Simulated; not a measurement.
# SiC: symmetry broken, then relaxed and further scans, part 2 of 3

Aim: for SiC, break the symmetry and see whether a relaxation comes back.

DFT r2SCAN, scalar-relativistic, plane waves, PAW. Earlier steps stand in the parts before.

## 5. Relaxation of the disturbed structure

input.yaml

```yaml
crystal:
  lattice:
    - [1.1843049406, -3.5171799601, -5.804522126]
    - [1.1125627447, -2.1978637737, 5.0866556936]
    - [-5.3619230588, -0.4435133686, 0.043703239]
  atoms:
    - { symbol: Si, position: [0.1609299445, 0.1709566615, 0.3280107235] }
    - { symbol: Si, position: [0.6677191384, 0.6698907027, 0.3343141177] }
    - { symbol: Si, position: [0.1610325555, 0.1657459737, 0.8327531087] }
    - { symbol: Si, position: [0.6685023979, 0.6706249963, 0.8350898969] }
    - { symbol: Si, position: [0.0771231051, 0.5877080159, 0.1671273121] }
    - { symbol: Si, position: [0.5818728532, 0.0889462152, 0.1671094243] }
    - { symbol: Si, position: [0.0857797559, 0.5814630303, 0.6640417303] }
    - { symbol: Si, position: [0.5769395122, 0.0836702523, 0.6629076576] }
    - { symbol: C, position: [0.9719520256, 0.3594528713, 0.3314307577] }
    - { symbol: C, position: [0.4844111829, 0.8618508265, 0.3352426883] }
    - { symbol: C, position: [0.9823565722, 0.3644190472, 0.834725562] }
    - { symbol: C, position: [0.4728605446, 0.851462368, 0.8378088979] }
    - { symbol: C, position: [0.8911218122, 0.7710197912, 0.1671723329] }
    - { symbol: C, position: [0.398346134, 0.2694971522, 0.1689414996] }
    - { symbol: C, position: [0.8921898935, 0.7717284949, 0.6682276776] }
    - { symbol: C, position: [0.3868625724, 0.2715636009, 0.665096613] }
basis:
  ecutwfc: 500
kpoints:
  mp_grid: { grid: [6, 6, 6] }
hamiltonian:
  xc: r2scan
scf:
  occupations: { method: gaussian, width: 0.05 }
output:
  forces: true
  stress: true
  eigenvalues: true
relax:
  adjacent_minimum: "off"
  f_tol: 0.01
  max_steps: 80
  cell: { stress_tol: 0.1 }
```

On the command line:

```bash
dft run input.yaml --threads 2 --pin off --max-ram 5120MiB --backend cpu --events-out ev --progress --plain --runs-dir out
```

Output:

```text
Warning: RAYON_NUM_THREADS=2 ignored (pool sized by the plan → 2); use --threads N
Engine: dft, x86_64-unknown-linux-gnu
Pseudopotentials: kind: paw
Pseudopotential: Si, paw, valence charge 4, recommended cutoff 500 eV (meta_gga), Si.paw
Pseudopotential: C, paw, valence charge 4, recommended cutoff 500 eV (meta_gga), C.paw
Functional definition: r2SCAN
  parameter k0 = 0.174
  parameter k1 = 0.065
  parameter a1 = 4.9479
  exchange = r2scan_x(k0 = k0, k1 = k1, a1 = a1)
  correlation = r2scan_c
Crystal: 16 atoms, lattice volume = 169.927 Å³
Basis set: ecut = 500 eV, 4319 PW (Γ), exchange–correlation on 216×180×160 points (64 copies of the dense FFT grid, shifted against one another)
Bands: 48, of which v1, the nominal top of the filled ones, is band 32 counted from 1 (31 counted from 0)
Symmetry: 1 space group operations
Space group: P1 (ITA 1), of the structure as read, at distance tolerance 5.5e-5 Å
k-points: 112 of 216 (time reversal used)
Non-local potential: Si, projectors of the file, l = 0: 2, l = 1: 2, l = 2: 2
Non-local potential: C, projectors of the file, l = 0: 2, l = 1: 2, l = 2: 1
PAW form: soft (Blöchl's): semilocal exchange-correlation on the pseudo side does not see the compensation charge
PAW frozen core: Si, regenerated for the run's functional (the file was generated under x = pbe(κ = 0.804, μ = 0.2195149727645171), c = pbe(β = 0.06672455060314922))
PAW frozen core: C, regenerated for the run's functional (the file was generated under x = pbe(κ = 0.804, μ = 0.2195149727645171), c = pbe(β = 0.06672455060314922))
PAW one-centre angular grid: Si, 302 points (default); XC on 160 Gauss nodes
PAW one-centre angular grid: C, 302 points (default); XC on 239 of its mesh's 2573 points in the sphere
Initial density: superposition of atomic densities (neutral atoms: chi_scale 0, normalization atom), corrected by the library's trained network
Initial wavefunctions: pseudopotential atomic-orbital guess
Functional: x = r2scan, c = r2scan; τ floored in thin density (d = 2e-4 eV/Å³)
SCF iter   1: F=—  HF=-7112.953424 eV  |F-HF|=—  |Δ(HF+E_count)|=         —  Δρ=1.01e-2  dr2=2.01e-1  dr2_τ=1.66e0  ethr=1.77e-3  ⟨swp⟩=6.3  Hψ=26236  notcnv=0  defer=320
preconditioner: auto → Kerker (q_TF=auto, 2.319 Å⁻¹)  [metal: Δε(μ)=0.022 eV  Ē_g=11.473 eV  σ=0.050 eV  W_gap=0.24  n_scr=34 (ndim 8)  ℏωp=22.8 eV  f_vac=0.000  D(μ)=2.15/eV (n_scr^D=10)]
SCF iter   2: F=—  HF=-7113.239818 eV  |F-HF|=—  |Δ(HF+E_count)|=   2.86e-1  Δρ=6.95e-3  dr2=8.43e-2  dr2_τ=8.20e-4  ethr=3.14e-4  ⟨swp⟩=2.0  Hψ=10473  notcnv=0  defer=1141
SCF iter   3: F=—  HF=-7113.228755 eV  |F-HF|=—  |Δ(HF+E_count)|=   1.11e-2  Δρ=2.10e-3  dr2=9.78e-3  dr2_τ=1.12e-3  ethr=1.32e-4  ⟨swp⟩=2.0  Hψ=8086  notcnv=0  defer=1141
SCF iter   4: F=—  HF=-7113.228407 eV  |F-HF|=—  |Δ(HF+E_count)|=   3.48e-4  Δρ=6.42e-4  dr2=7.51e-4  dr2_τ=7.31e-5  ethr=1.53e-5  ⟨swp⟩=2.4  Hψ=7371  notcnv=0  defer=1141
SCF iter   5: F=—  HF=-7113.228638 eV  |F-HF|=—  |Δ(HF+E_count)|=   2.31e-4  Δρ=2.32e-4  dr2=1.77e-4  dr2_τ=6.17e-6  ethr=1.17e-6  ⟨swp⟩=2.1  Hψ=7044  notcnv=0  defer=1141
SCF iter   6: F=—  HF=-7113.228653 eV  |F-HF|=—  |Δ(HF+E_count)|=   1.49e-5  Δρ=1.11e-4  dr2=2.44e-5  dr2_τ=9.86e-7  ethr=2.76e-7  ⟨swp⟩=2.0  Hψ=7269  notcnv=0  defer=1141
SCF iter   7: F=—  HF=-7113.228592 eV  |F-HF|=—  |Δ(HF+E_count)|=   6.07e-5  Δρ=1.62e-5  dr2=7.66e-7  dr2_τ=2.25e-8  ethr=3.82e-8  ⟨swp⟩=2.0  Hψ=7489  notcnv=0  defer=1141
SCF iter   8: F=-7113.228592 eV  HF=-7113.228592 eV  |F-HF|=2.81e-8  |Δ(HF+E_count)|=   5.28e-8  Δρ=4.38e-6  dr2=6.54e-8  dr2_τ=3.70e-9  ethr=1.56e-10  ⟨swp⟩=13.0  Hψ=30519  notcnv=0
SCF 1 converged in 8 iterations: F = -7113.228592 eV  dr2 = 6.54e-8
relax step   1: F+E_penalty+E_count = -7113.22859227 eV  Δ(F+E_penalty+E_count) = +0.000e0 eV  max|allowed force component| = 6.599e0 eV/Å  Δτ_max = 0.0000 Å  P = +11.868 GPa  Ω = 169.927 Å³  (8 SCF iters, dr2 threshold 1.00e-7 eV, accepted)
Crystal: 16 atoms, lattice volume = 170.520 Å³
Basis set: ecut = 500 eV, 4327 PW (Γ), exchange–correlation on 216×180×160 points (64 copies of the dense FFT grid, shifted against one another)
Initial density: handed on by an earlier stage of this run
Initial wavefunctions: those handed on with the density
iter 1 solved again at ethr=5.28e-4 eV; its pass at ethr=3.10e-3 eV (dr2=3.38e-1 eV) is discarded
SCF iter   1: F=—  HF=-7121.008688 eV  |F-HF|=—  |Δ(HF+E_count)|=         —  Δρ=1.44e-2  dr2=3.40e-1  dr2_τ=8.21e-2  ethr=5.28e-4  ⟨swp⟩=3.8  Hψ=30383  notcnv=0
preconditioner: auto → Resta (q_TF=auto, 2.317 Å⁻¹)  ε∞=4.7  [insulator: Δε(μ)=0.622 eV  Ē_g=11.817 eV  σ=0.050 eV  W_gap=1.00  n_scr=34 (ndim 8)  ℏωp=22.7 eV  f_vac=0.000  D(μ)=0.00/eV (n_scr^D=0)  ε∞_Penn≈4.7]
SCF iter   2: F=—  HF=-7120.952736 eV  |F-HF|=—  |Δ(HF+E_count)|=   5.60e-2  Δρ=7.04e-3  dr2=6.47e-2  dr2_τ=2.33e-3  ethr=5.28e-4  ⟨swp⟩=3.9  Hψ=10399  notcnv=0  defer=44
SCF iter   3: F=—  HF=-7120.940354 eV  |F-HF|=—  |Δ(HF+E_count)|=   1.24e-2  Δρ=1.48e-3  dr2=3.03e-3  dr2_τ=4.31e-4  ethr=1.01e-4  ⟨swp⟩=3.2  Hψ=10425  notcnv=0  defer=196
SCF iter   4: F=—  HF=-7120.940589 eV  |F-HF|=—  |Δ(HF+E_count)|=   2.35e-4  Δρ=3.50e-4  dr2=1.59e-4  dr2_τ=5.64e-6  ethr=4.74e-6  ⟨swp⟩=2.6  Hψ=9007  notcnv=0  defer=196
SCF iter   5: F=—  HF=-7120.940598 eV  |F-HF|=—  |Δ(HF+E_count)|=   9.57e-6  Δρ=5.75e-5  dr2=5.03e-6  dr2_τ=3.92e-7  ethr=2.48e-7  ⟨swp⟩=2.7  Hψ=8381  notcnv=0  defer=196
SCF iter   6: F=-7120.940601 eV  HF=-7120.940601 eV  |F-HF|=5.26e-8  |Δ(HF+E_count)|=   2.62e-6  Δρ=1.47e-5  dr2=3.47e-7  dr2_τ=4.23e-8  ethr=2.50e-9  ⟨swp⟩=10.1  Hψ=28406  notcnv=0
SCF 2 converged in 6 iterations: F = -7120.940601 eV  dr2 = 3.47e-7
relax step   2: F+E_penalty+E_count = -7120.94060096 eV  Δ(F+E_penalty+E_count) = -7.712e0 eV  max|allowed force component| = 3.450e0 eV/Å  Δτ_max = 0.0248 Å  P = +3.160 GPa  Ω = 170.520 Å³  energy of the carried Pulay correction = -8.058e-5 eV  (6 SCF iters, dr2 threshold 1.60e-6 eV, accepted)
Crystal: 16 atoms, lattice volume = 167.290 Å³
Basis set: ecut = 500 eV, 4243 PW (Γ), exchange–correlation on 216×180×160 points (64 copies of the dense FFT grid, shifted against one another)
iter 1 solved again at ethr=3.97e-4 eV; its pass at ethr=3.10e-3 eV (dr2=2.54e-1 eV) is discarded
SCF iter   1: F=—  HF=-7126.076923 eV  |F-HF|=—  |Δ(HF+E_count)|=         —  Δρ=1.34e-2  dr2=2.57e-1  dr2_τ=8.52e-2  ethr=3.97e-4  ⟨swp⟩=4.3  Hψ=30265  notcnv=0  defer=5
preconditioner: auto → Resta (q_TF=auto, 2.325 Å⁻¹)  ε∞=4.5  [insulator: Δε(μ)=1.280 eV  Ē_g=12.277 eV  σ=0.050 eV  W_gap=1.00  n_scr=38 (ndim 8)  ℏωp=23.0 eV  f_vac=0.000  D(μ)=0.00/eV (n_scr^D=0)  ε∞_Penn≈4.5]
SCF iter   2: F=—  HF=-7126.043996 eV  |F-HF|=—  |Δ(HF+E_count)|=   3.29e-2  Δρ=7.02e-3  dr2=6.65e-2  dr2_τ=1.05e-3  ethr=3.97e-4  ⟨swp⟩=3.3  Hψ=10379  notcnv=0  defer=96
SCF iter   3: F=—  HF=-7126.028384 eV  |F-HF|=—  |Δ(HF+E_count)|=   1.56e-2  Δρ=8.65e-4  dr2=1.17e-3  dr2_τ=2.55e-4  ethr=1.04e-4  ⟨swp⟩=2.9  Hψ=10319  notcnv=0  defer=120
SCF iter   4: F=—  HF=-7126.028529 eV  |F-HF|=—  |Δ(HF+E_count)|=   1.44e-4  Δρ=2.74e-4  dr2=1.07e-4  dr2_τ=4.85e-6  ethr=1.83e-6  ⟨swp⟩=2.3  Hψ=8577  notcnv=0  defer=120
SCF iter   5: F=—  HF=-7126.028581 eV  |F-HF|=—  |Δ(HF+E_count)|=   5.20e-5  Δρ=5.68e-5  dr2=5.11e-6  dr2_τ=5.94e-7  ethr=1.67e-7  ⟨swp⟩=2.2  Hψ=8357  notcnv=0  defer=120
SCF iter   6: F=-7126.028582 eV  HF=-7126.028582 eV  |F-HF|=8.17e-8  |Δ(HF+E_count)|=   1.30e-6  Δρ=1.41e-5  dr2=3.18e-7  dr2_τ=5.28e-8  ethr=2.50e-9  ⟨swp⟩=10.4  Hψ=28187  notcnv=0
SCF 3 converged in 6 iterations: F = -7126.028582 eV  dr2 = 3.18e-7
relax step   3: F+E_penalty+E_count = -7126.02858193 eV  Δ(F+E_penalty+E_count) = -5.088e0 eV  max|allowed force component| = 1.491e0 eV/Å  Δτ_max = 0.0227 Å  P = +1.134 GPa  Ω = 167.290 Å³  energy of the carried Pulay correction = +3.617e-4 eV  (6 SCF iters, dr2 threshold 1.60e-6 eV, accepted)
[... 11 lines left out ...]
relax step   4: F+E_penalty+E_count = -7129.30231341 eV  Δ(F+E_penalty+E_count) = -3.274e0 eV  max|allowed force component| = 7.848e-1 eV/Å  Δτ_max = 0.0406 Å  P = +2.163 GPa  Ω = 164.408 Å³  energy of the carried Pulay correction = +7.636e-4 eV  (6 SCF iters, dr2 threshold 1.60e-6 eV, accepted)
[... 11 lines left out ...]
relax step   5: F+E_penalty+E_count = -7130.54912167 eV  Δ(F+E_penalty+E_count) = -1.247e0 eV  max|allowed force component| = 1.216e-1 eV/Å  Δτ_max = 0.0184 Å  P = +1.253 GPa  Ω = 164.406 Å³  energy of the carried Pulay correction = +7.639e-4 eV  (6 SCF iters, dr2 threshold 1.60e-6 eV, accepted)
[... 10 lines left out ...]
relax step   6: F+E_penalty+E_count = -7130.59109162 eV  Δ(F+E_penalty+E_count) = -4.197e-2 eV  max|allowed force component| = 3.003e-3 eV/Å  Δτ_max = 0.0064 Å  P = -0.047 GPa  Ω = 165.290 Å³  energy of the carried Pulay correction = +6.399e-4 eV  (5 SCF iters, dr2 threshold 1.60e-6 eV, accepted)
[... 8 lines left out ...]
relax step   7: F+E_penalty+E_count = -7130.59111416 eV  Δ(F+E_penalty+E_count) = -2.254e-5 eV  max|allowed force component| = 7.233e-4 eV/Å  Δτ_max = 0.0002 Å  P = +0.003 GPa  Ω = 165.252 Å³  energy of the carried Pulay correction = +6.452e-4 eV  (4 SCF iters, dr2 threshold 3.38e-8 eV, accepted)
[... 10 lines left out ...]
relax step   8: F+E_penalty+E_count = -7130.60709512 eV  Δ(F+E_penalty+E_count) = -1.598e-2 eV  max|allowed force component| = 2.881e-3 eV/Å  Δτ_max = 0.0000 Å  P = +0.193 GPa  Ω = 165.252 Å³  stress off target by 4.75e-1 GPa  SCF on the basis re-selected at this cell (its energy is not comparable with the rows above)  (5 SCF iters)
[... 9 lines left out ...]
relax step   9: F+E_penalty+E_count = -7130.60730176 eV  Δ(F+E_penalty+E_count) = -2.066e-4 eV  max|allowed force component| = 3.385e-4 eV/Å  Δτ_max = 0.0004 Å  P = +0.006 GPa  Ω = 165.388 Å³  energy of the carried Pulay correction = -1.715e-5 eV  (4 SCF iters, dr2 threshold 5.64e-7 eV, accepted)
iter 1 solved again at ethr=9.37e-8 eV; its pass at ethr=3.10e-3 eV (dr2=5.99e-5 eV) is discarded
SCF iter   1: F=—  HF=-7130.607343 eV  |F-HF|=—  |Δ(HF+E_count)|=         —  Δρ=3.69e-6  dr2=1.64e-8  dr2_τ=8.05e-10  ethr=9.37e-8  ⟨swp⟩=4.0  Hψ=42926  notcnv=0  defer=1
eigensolver tolerance schedule: the retry pair's looser diagonalisation over-reported the residual by 3646.35 of it (diagonalisation noise at 0.12 of the residual, at the tolerance the schedule requests for it); recorded, not acted on — ethr = c·dr2/N_el stays at c = 1.0e-1
preconditioner: auto → Resta (q_TF=auto, 2.329 Å⁻¹)  ε∞=4.3  [insulator: Δε(μ)=2.652 eV  Ē_g=12.742 eV  σ=0.050 eV  W_gap=1.00  n_scr=34 (ndim 8)  ℏωp=23.1 eV  f_vac=0.000  D(μ)=0.00/eV (n_scr^D=0)  ε∞_Penn≈4.3]
SCF iter   2: F=—  HF=-7130.607318 eV  |F-HF|=—  |Δ(HF+E_count)|=   2.48e-5  Δρ=2.22e-6  dr2=6.30e-9  dr2_τ=1.54e-10  ethr=2.57e-11  ⟨swp⟩=3.0  Hψ=10313  notcnv=0  defer=1
SCF iter   3: F=—  HF=-7130.607318 eV  |F-HF|=—  |Δ(HF+E_count)|=   4.98e-9  Δρ=7.14e-7  dr2=7.28e-10  dr2_τ=1.71e-10  ethr=9.85e-12  ⟨swp⟩=2.0  Hψ=8951  notcnv=0  defer=1
SCF iter   4: F=-7130.607318 eV  HF=-7130.607318 eV  |F-HF|=4.73e-11  |Δ(HF+E_count)|=  9.46e-11  Δρ=3.08e-7  dr2=1.31e-10  dr2_τ=1.53e-11  ethr=1.00e-12  ⟨swp⟩=6.8  Hψ=17885  notcnv=0
SCF 10 converged in 4 iterations: F = -7130.607318 eV  dr2 = 1.31e-10
relax step  10: F+E_penalty+E_count = -7130.60731791 eV  Δ(F+E_penalty+E_count) = -1.615e-5 eV  max|allowed force component| = 3.442e-4 eV/Å  Δτ_max = 0.0000 Å  P = +0.006 GPa  Ω = 165.388 Å³  stress off target by 1.35e-2 GPa  SCF on the basis re-selected at this cell (its energy is not comparable with the rows above)  (4 SCF iters)
basis re-selected at this cell: Δ(F+E_penalty+E_count) = -1.615e-5 eV, ΔP = -0.000 GPa vs the last step (what re-selecting the basis moved, of the pressure what is left beyond the Pulay correction that the steps carried, after the strain that the cell walked since its last selection, with what the two solves' SCF thresholds leave and, on support functions, any second-order correction that the steps lacked; it is no measure of the basis error at this ecutwfc). This SCF's stress stands 1.35e-2 GPa from its target on what of the cell is left free (relax.cell.stress_tol is 1.00e-1 GPa) and its largest allowed force component is 3.44e-4 eV/Å (relax.f_tol is 1.00e-2 eV/Å): within both
SCF converged after 4 iterations
Free energy (F): -7130.607318 eV
Harris-Foulkes:  -7130.607318 eV  (|F-HF|=4.73e-11)
Internal energy: -7130.607318 eV  (E = F + TS)
E sigma→0 (E₀):  -7130.607318 eV
Fermi energy:    10.851545 eV
--- Per-component energies (eV) ---
  E_band       = 204.706578
  E_kinetic    = 1088.900838
  E_local      = -835.841811  (includes V_loc(G=0)·N_el)
  E_nonlocal   = 402.732179
  E_hartree    = 263.476362
  E_xc         = -811.134534
  E_vxc        = -949.513503  (∫ρ·V_xc dr)
  E_paw        = -4962.275251  (= ΣΔE_a)
  E_vpaw       = -73.093329  (= ΣTr[D̂ρ^β])
  E_aug_tail   = 0.000065  (compensation charges beyond the density's cutoff)
  E_vtau       = 44.569625  (kinetic-family band-sum trace: ∫τ·v_τ [+ j·A + Jᵃ·Aᵃ] dr)
  E_ewald      = -2275.655514
  E_core_change = -0.809654  (= ΣΔE_core)
  E_smearing   = -0.000000  (= −TS)
  E_closure    = -0.000000  (closes the sum)
  Σ components = -7130.607318   (vs F -7130.607318, Δ=0.00e0)
--- Forces (eV/Å), atoms counted from 1 ---
  atom   1  Si    -0.00007756    -0.00004456     0.00021515
  atom   2  Si    -0.00012225    -0.00009641     0.00003714
  atom   3  Si    -0.00012568    -0.00003833     0.00010621
  atom   4  Si    -0.00009114    -0.00027530     0.00008607
  atom   5  Si    -0.00008708    -0.00018824     0.00015281
  atom   6  Si    -0.00001805    -0.00015184     0.00016114
  atom   7  Si     0.00007009    -0.00021350    -0.00010027
  atom   8  Si     0.00000855    -0.00012427     0.00012541
  atom   9  C      0.00011875     0.00005640    -0.00001167
  atom  10  C      0.00005289    -0.00011184    -0.00018545
  atom  11  C      0.00011090     0.00001350    -0.00003281
  atom  12  C      0.00006318     0.00003780    -0.00010987
  atom  13  C      0.00003335     0.00030467    -0.00014491
  atom  14  C      0.00003697     0.00023729    -0.00021252
  atom  15  C      0.00001441     0.00025110    -0.00003771
  atom  16  C      0.00001131     0.00034424    -0.00008195
  max |Σ_I F_I| component: 3.32e-5 eV/Å
--- Stress (GPa, compression-positive) ---
        0.012055      -0.003189       0.001593
       -0.003189       0.004878      -0.000949
        0.001593      -0.000949       0.000425
  P = ⅓ Tr σ = 0.0058 GPa (0.058 kbar)
--- Band table (eV; the first three rows and the last of 112) ---
  k-point 0: bands = ["-6.8294", "-3.4336", "-3.2019", "-2.5680", "-2.5680", "-2.5678", "-2.5678", "-1.9352", "0.5327", "0.9841", "0.9842", "0.9843", "0.9843", "1.4596", "2.9789", "3.9046", "6.0501", "6.1654", "6.9674", "6.9674", "6.9678", "6.9678", "7.0870", "7.0870", "7.0871", "7.0871", "8.1428", "8.1432", "8.2707", "9.4128", "9.5256", "9.5257", "12.7467", "13.2380", "13.2381", "13.2382", "13.2383", "14.1798", "14.8912", "15.3139", "15.3141", "15.3141", "15.3142", "16.2749", "16.7163", "16.7168", "16.9822", "17.1640"]
  k-point 1: bands = ["-6.7045", "-4.0075", "-3.0965", "-2.6206", "-2.6206", "-2.6205", "-2.6204", "-1.6900", "0.6479", "1.2111", "1.2111", "1.2112", "1.2113", "1.4643", "3.3710", "3.7369", "6.1492", "6.2697", "6.2697", "6.2700", "6.2701", "6.6940", "7.3247", "7.3247", "7.3248", "7.3248", "7.4436", "7.9239", "8.3489", "9.0420", "9.3318", "9.4555", "12.9044", "13.6618", "13.6620", "13.6620", "13.6621", "14.3488", "15.3036", "15.7072", "15.7074", "15.7075", "15.7076", "16.2652", "16.7572", "16.9803", "17.0786", "17.2574"]
  k-point 2: bands = ["-6.3332", "-4.9218", "-2.7908", "-2.7167", "-2.7167", "-2.7166", "-2.7166", "-1.8366", "0.9840", "1.7513", "1.7514", "1.7515", "1.7515", "1.8420", "3.1027", "4.9518", "5.2818", "5.2818", "5.2820", "5.2821", "5.9102", "6.4379", "7.3859", "7.3859", "7.3860", "7.3861", "7.4269", "7.6414", "7.8735", "8.5704", "9.0381", "9.2243", "13.3596", "14.4323", "14.4323", "14.4324", "14.4325", "14.8976", "14.9174", "16.6746", "16.6747", "16.6749", "16.6750", "16.8598", "17.2152", "17.3149", "17.4671", "17.5028"]
  k-point 111: bands = ["-4.5357", "-4.5357", "-4.5357", "-4.5357", "-3.7524", "-3.7524", "-1.5175", "-1.5175", "2.1348", "2.1348", "3.2712", "3.2712", "3.9304", "3.9304", "4.2395", "4.2396", "4.2396", "4.2396", "4.6210", "4.6210", "6.4743", "6.4743", "6.4743", "6.4744", "6.4746", "6.4746", "6.7685", "6.7685", "7.7338", "7.7338", "7.7338", "7.7338", "13.0796", "13.0796", "14.5092", "14.5093", "14.5093", "14.5093", "16.9611", "16.9611", "17.5033", "17.5033", "17.5035", "17.5035", "17.9212", "17.9212", "18.3002", "18.3003"]
--- Relaxed structure (8 steps of the walk, 8 accepted, 2 SCFs on fresh bases) ---
  F+E_penalty+E_count = -7130.60731791 eV   max|allowed force component| = 3.442e-4 eV/Å   (the final SCF, on the basis selected at the relaxed cell)
  cell:  # Å, volume = 165.3876 Å³
    - [1.5376384498304636, -2.6633136825674635, -5.048241324565685]
    - [1.5375839285642676, -2.663275707863591, 5.04822500737926]
    - [-6.15052692804977, -4.824925094716343e-5, 3.077040600703296e-5]
  atoms:
    - { symbol: Si, position: [0.1643704122975648, 0.16896811650214025, 0.33333332067368626] }
    - { symbol: Si, position: [0.6643681459890717, 0.66896896906559, 0.33333223285710567] }
    - { symbol: Si, position: [0.16436964677158541, 0.16896847395346665, 0.8333326994446997] }
    - { symbol: Si, position: [0.6643671315685155, 0.668967309552261, 0.833332232577465] }
    - { symbol: Si, position: [0.08102996700566278, 0.5856290136253361, 0.16666520292094966] }
    - { symbol: Si, position: [0.5810318137585235, 0.08563073102414345, 0.16666611411143364] }
    - { symbol: Si, position: [0.08102916116575293, 0.5856308241430676, 0.6666663217745589] }
    - { symbol: Si, position: [0.581031403206246, 0.08562983820809869, 0.6666659398447708] }
    - { symbol: C, position: [0.9764637720353124, 0.35686294735952173, 0.3333351756427998] }
    - { symbol: C, position: [0.47646053562175306, 0.8568624079066266, 0.3333329415141227] }
    - { symbol: C, position: [0.9764627063579523, 0.35686226770632895, 0.8333339347271949] }
    - { symbol: C, position: [0.47646177336342, 0.8568629456716326, 0.8333338968875504] }
    - { symbol: C, position: [0.8931381716283908, 0.7735390471666043, 0.1666673873702662] }
    - { symbol: C, position: [0.39313836691956405, 0.2735394465010808, 0.16666749901368816] }
    - { symbol: C, position: [0.8931374159458813, 0.7735387690408962, 0.6666672038352427] }
    - { symbol: C, position: [0.3931395764648044, 0.2735388926732062, 0.6666678969044664] }
```

It took 6.5 min on 2 threads of Intel Xeon 6975P-C (Granite Rapids), shared host; peak memory 1.4 GiB.

Step by step:

```
step  E - E(step 1) (eV/cell)  largest force component (eV/Å)  pressure (GPa)  volume (Å³)
   1                   0.0000                          6.5986           11.87       169.93
   2                  -7.7120                          3.4495            3.16       170.52
   3                 -12.8000                          1.4907            1.13       167.29
   4                 -16.0737                          0.7848            2.16       164.41
   5                 -17.3205                          0.1216            1.25       164.41
   6                 -17.3625                          0.0030           -0.05       165.29
   7                 -17.3625                          0.0007            0.00       165.25
   8                 -17.3785                          0.0029            0.19       165.25
   9                 -17.3787                          0.0003            0.01       165.39
  10                 -17.3787                          0.0003            0.01       165.39
```

Step 1 is the start. Steps 8, 10 each repeat the geometry before them on a plane-wave basis chosen anew, so the energy can jump there without any move.

|  | before | after | change |
| --- | --- | --- | --- |
| a (Å) | 6.890 | 5.911 | -14.2 % |
| b (Å) | 5.652 | 5.911 | +4.6 % |
| c (Å) | 5.380 | 6.151 | +14.3 % |
| α (°) | 99.02 | 105.08 | +6.1 % |
| β (°) | 97.82 | 105.08 | +7.4 % |
| γ (°) | 121.73 | 117.30 | -3.6 % |
| volume (Å³/atom) | 10.62 | 10.34 | -2.7 % |
| shortest distance (Å) | 1.571 | 1.883 | +19.9 % |
| space group (0.01 Å) | P1 | P6_3mc | changed |

## 6. The reference cell

The reference gives a free energy of -1782.6523 eV, pressure 0.02 GPa, largest force 0.001 eV/Å and gap on the mesh 2.65 eV. It was computed beforehand with the settings of the runs below.

## 7. Breaking the symmetry

All atoms moved at random, sigma 0.02 Å a component, cell strained at random, sigma 0.1. Displacements in the unstrained cell, with the mean shift removed:

| atom | ux (Å) | uy (Å) | uz (Å) |
| --- | --- | --- | --- |
| Si1 | 0.006 | -0.036 | 0.010 |
| Si2 | -0.027 | 0.020 | -0.003 |
| C3 | 0.017 | 0.000 | 0.003 |
| C4 | 0.004 | 0.015 | -0.010 |

Strain (xx, yy, zz, yz, xz, xy; engineering shear): (0.0615, 0.0214, 0.0117, 0.0775, -0.0049, -0.0196).

(Part 2 of 3 ends here.)
